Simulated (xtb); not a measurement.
# BH (SMILES [BH]) at GFN2-xTB

We compute a structure relaxation of BH. 

Program for the calculation: xtb 6.7.1 later snapshot.

2 further runs of the same task are left out: 2 set aside as unsound or not needed.

## (1) The system as given

BH has 2 atoms, charge 0, and is taken as a singlet. As SMILES, `[BH]`. All atoms were displaced at random from a relaxed shape. The run starts from this shape.

Bond lengths: B1–H2 1.115 Å.

## (2) A structure relaxation at GFN2-xTB

.CHRG

```
0
```

.UHF

```
0
```

xcontrol

```
$opt
   hessian=swart
$end
```

geom.xyz

```xyz
2
start
B      0.01375    -0.06920     0.04966
H     -0.02395    -0.00426     1.16223
```

Launch:

```bash
xtb --gfn2 --opt normal -I xcontrol -- geom.xyz | tee xtb.out
```

What values should one expect? Wanted: total energy at the end; dipole moment; HOMO energy; LUMO energy; HOMO–LUMO gap; bond length; dispersion energy; mean polarisability.

Computed results:

Level: GFN2-xTB.

```
                      quantity         value
       total energy at the end   -1.56399 Eh
                 dipole moment        1.62 D
                   HOMO energy      -9.18 eV
                   LUMO energy      -7.71 eV
                 HOMO–LUMO gap       1.47 eV
                   bond length       1.166 Å
             dispersion energy  -0.67 kJ/mol
mean polarisability (D4 model)    20.6 bohr³
```

In words: At the final geometry: Bond lengths: B1–H2 1.166 Å. The optimisation took 4 steps and changed the energy by -0.035 eV.

**Sources of the measured values.**

The sharpest test is rotational. For ¹¹BH in its ground state, X¹Σ⁺ (v=0), the J=1–0 transition lies at 708309.211 MHz with hyperfine structure removed, uncertain by 9 kHz [5]. It was measured by millimetre-wave spectroscopy with fluorescence detection, in a supersonic beam made by photodissociating diborane in argon [5]. The frequency is close to 2B₀, not B₀ itself.

The same work gives ground-state ¹¹B constants: a quadrupole coupling eq₀Q of −6.43 ± 0.05 MHz and a nuclear spin-rotation constant of 0.410 ± 0.005 MHz [5]. Both test a calculation to about 1%.

Constants for the excited A¹Π (v=0) state come from fitting six components to the optical R(0) line [5] and are much coarser. The ¹¹B quadrupole couplings are eq₀Q = 30 ± 6 MHz and eq₂Q = −27 ± 6 MHz [5], good only for a rough comparison, and the sign and size of eq₂Q depend on the convention used to define it. The nuclear spin–electron orbital constants are 108 ± 11 MHz for ¹¹B and 36 ± 5 MHz for ¹H [5].

Reference works give a bond length of 1.232 Å [4] or 1.233 Å [6], and a harmonic frequency ωₑ of 2366.9 cm⁻¹ [4]. The latter compares directly with a computed harmonic frequency, not with an observed fundamental.

The compiled thermochemistry is looser. The standard enthalpy of formation of the gas is given as 443 ± 8 kJ/mol [1]; an older figure is 449.61 kJ/mol at 298 K [2, 3], with 446.4 kJ/mol at 0 K [3]. The older 298 K figure falls within the uncertainty of the first, so these values cannot separate methods that differ by a few kJ/mol.

The compiled bond enthalpy at 298 K is 79 ± 1 kcal/mol [7], and the atomization energy is 79.1 kcal/mol [8]. Both are old and appear low, since later work gives about 82 kcal/mol.

Zero-point motion, absent from a static calculation, lowers the dissociation energy by roughly 3 kcal/mol and the rotational frequency by roughly 2%.

Sources

[1] a printed reference work, on thermochemical and electrochemical data tables
[2] a printed reference work, on thermochemical data of aluminium and boron compounds
[3] a printed reference work, on gas-phase heats of formation of small molecules
[4] a printed reference work, on ab initio calculations of small molecule properties
[5] "Vibrational branching ratios and hyperfine structure of $^{11}$BH and its suitability for laser cooling" (2014, arXiv:1404.6174)
[6] a printed reference work, on bond force constants and lengths of diatomic molecules
[7] a printed reference work, on ionic radii and diatomic bond strengths tables
[8] a printed reference work, on bond energies and atomization of binary compounds

The xtb run behind this (2 atoms in its input) took 0.02 s of wall time on one thread of Arm Neoverse V1. The host was shared with other jobs.
